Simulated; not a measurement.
# Grey arsenic (A7) under PBE: how the Methfessel-Paxton smearing moves the result

Aim: find which Methfessel-Paxton smearing width is enough for energy and pressure. The geometry was relaxed under PBE beforehand and stays fixed; 7 values are run, from 0.01 to 1.0 eV. Wanted are the values from which on the energy stays within 10 and 1 meV/atom, and the pressure within 0.5 GPa, of the narrowest run. Within the series other settings stay. Spin polarisation is left out.

Method: DFT PBE, plane waves with PAW, scalar-relativistic.

### 1 The starting structure

The structure is trigonal, space group R-3m (No. 166). Conventional cell: a = 3.807 Å, b = 3.807 Å, c = 10.824 Å, α = 90.00°, β = 90.00°, γ = 120.00°. Around As (site symmetry 3m) lie 3 As at 2.55 Å.

Coordinates:

```cif
data_structure
_symmetry_space_group_name_H-M 'R-3m:H'
_symmetry_Int_Tables_number 166
_cell_length_a 3.8072
_cell_length_b 3.8072
_cell_length_c 10.8245
_cell_angle_alpha 90.000
_cell_angle_beta 90.000
_cell_angle_gamma 120.000
_cell_volume 135.88
loop_
_atom_site_label
_atom_site_type_symbol
_atom_site_symmetry_multiplicity
_atom_site_Wyckoff_symbol
_atom_site_fract_x
_atom_site_fract_y
_atom_site_fract_z
_atom_site_occupancy
As1 As 6 c 0.00000 0.00000 0.77371 1
```

### 2 Run at 0.01 eV

The run at 0.01 eV.

Input file input.yaml:

```yaml
crystal:
  lattice:
    - [1.9036109523, 1.0990502958, 3.6081612956]
    - [-1.9036109523, 1.0990502958, 3.6081612956]
    - [0.0, -2.1981005915, 3.6081612956]
  atoms:
    - { symbol: As, position: [0.7737100447, 0.7737100447, 0.7737100447] }
    - { symbol: As, position: [0.2262899553, 0.2262899553, 0.2262899553] }
hamiltonian:
  xc: pbe
  pseudopotentials:
    kind: paw
    paw:
      As: "pseudopotentials/As.paw"
basis:
  ecutwfc: 420
  fft_grid_basis: typed
kpoints:
  mp_grid: { grid: [10, 10, 10], shift: [0, 0, 0] }
magnetization:
  spin_polarized: false
scf:
  occupations: { method: methfessel_paxton, width: 0.01 }
  lower_state_search: "off"
output:
  stress: true
```

The run is started by

```sh
> dft run input.yaml --threads 1 --pin off --max-ram 3584MiB --backend cpu --events-out ev --progress --plain --runs-dir out
```

### 3 Run at 0.03 eV

The run at 0.03 eV.

input.yaml, as its differences from that of step 2:

```diff
@@ -22,3 +22,3 @@
 scf:
-  occupations: { method: methfessel_paxton, width: 0.01 }
+  occupations: { method: methfessel_paxton, width: 0.03 }
   lower_state_search: "off"
```

### 4 Run at 0.1 eV

The run at 0.1 eV.

input.yaml, as its differences from that of step 3:

```diff
@@ -22,3 +22,3 @@
 scf:
-  occupations: { method: methfessel_paxton, width: 0.03 }
+  occupations: { method: methfessel_paxton, width: 0.1 }
   lower_state_search: "off"
```

### 5 Run at 0.2 eV

The run at 0.2 eV.

input.yaml, as its differences from that of step 4:

```diff
@@ -22,3 +22,3 @@
 scf:
-  occupations: { method: methfessel_paxton, width: 0.1 }
+  occupations: { method: methfessel_paxton, width: 0.2 }
   lower_state_search: "off"
```

### 6 Run at 0.3 eV

The run at 0.3 eV.

input.yaml, as its differences from that of step 5:

```diff
@@ -22,3 +22,3 @@
 scf:
-  occupations: { method: methfessel_paxton, width: 0.2 }
+  occupations: { method: methfessel_paxton, width: 0.3 }
   lower_state_search: "off"
```

### 7 Run at 0.6 eV

The run at 0.6 eV.

input.yaml, as its differences from that of step 6:

```diff
@@ -22,3 +22,3 @@
 scf:
-  occupations: { method: methfessel_paxton, width: 0.3 }
+  occupations: { method: methfessel_paxton, width: 0.6 }
   lower_state_search: "off"
```

### 8 Run at 1.0 eV

The run at 1.0 eV.

input.yaml, as its differences from that of step 7:

```diff
@@ -22,3 +22,3 @@
 scf:
-  occupations: { method: methfessel_paxton, width: 0.6 }
+  occupations: { method: methfessel_paxton, width: 1.0 }
   lower_state_search: "off"
```

(Steps that only read results are left out.)

Q: Predict the outcome of this session.

The runs gave:

| quantity | value |
| --- | --- |
| E(σ → 0) stays within 10 meV/atom of 0.01 eV | up to 1.0 eV |
| E(σ → 0) stays within 1 meV/atom | up to 0.6 eV |
| pressure stays within 0.5 GPa | up to 1.0 eV |
| pressure at 0.01 eV | 0.01 GPa |
| energy of a separate run on a finer mesh (16×16×16) | +2.4 meV/atom from 0.01 eV |

What this shows: At 1.0 eV the energy differs by +7.8 meV/atom and the pressure by -0.2 GPa. Over the range F shifts by +20.5 meV/atom, while E(σ → 0) shifts by +7.8. This scheme cancels the term in the square of the width, so F moves little up to 0.2 eV. The mesh (10×10×10) is fixed, so the narrowest widths carry a k-point error of their own. The yardstick itself is unsettled by 2.4 meV/atom against the finer mesh, so the thresholds above hold only within this series, and wider smearing, which averages over more states, can land nearer the fine-mesh value than the narrowest does. The cell taken over is 5 % larger than the measured one (21.53 Å³/atom, COD).

**Sources of the measured values.**

Grey arsenic, the stable form of the element at ordinary temperature and pressure, crystallises in space group $R\bar{3}m$ as puckered layers stacked along the threefold axis. All values here are compiled ones from reference works and refer to bulk crystals.

In the hexagonal setting, x-ray diffraction gives $a = 3.760$ Å and $c = 10.555$ Å [3]. The volume of this cell, which holds six atoms, is $129.14$ Å$^3$ at 299 K [7]. For the primitive rhombohedral cell, an edge of $4.159$ Å at 293 K is tabulated [2]; this is an old value, and the modern one is about $4.13$ Å, which also agrees with the hexagonal constants above.

Each atom has three near neighbours within its layer, at $2.516$ Å at 298 K [1] or, in a second compilation, $2.51$ Å at 293 K [2]. The bond angle within the layer is $96.73^\circ$ at 298 K [1]. The shortest contact between layers is $3.120$ Å at the same temperature [1], or $0.604$ Å longer than the bond within the layer.

Thermal expansion acts almost wholly along $c$, so that the room-temperature cell is larger than a static one by roughly 1 %, mainly through wider spacing between the layers.

The mass density is given as $5.73$ g/cm$^3$ [6], about 1 % below the density that follows from the cell volume.

For the standard molar entropy of the crystal, the values are $35.1$ J/(mol K) [4] and $35.69$ J/(mol K), the latter obtained from the temperature coefficient of the chemical potential [5].

Sources

[1] a printed reference work, on crystal structures of arsenic-type elements and semimetals
[2] a printed reference work, on physical constants and crystal properties of elements
[3] a printed reference work, on crystallographic lattice parameters of common minerals
[4] a printed reference work, on thermochemical properties of inorganic compounds
[5] a printed reference work, on chemical potentials and temperature coefficients of substances
[6] a printed reference work, on properties of elemental and III-V semiconductors
[7] a printed reference work, on unit cell volumes and densities of minerals

Time and hardware: 8 timed runs behind this (inputs of 2 atoms) took 4.2 to 36 s of wall time each (median 6.3 s), on one thread of Intel Xeon Platinum 8259CL (Skylake/Cascade Lake). The hosts were shared, and the program was a development build.
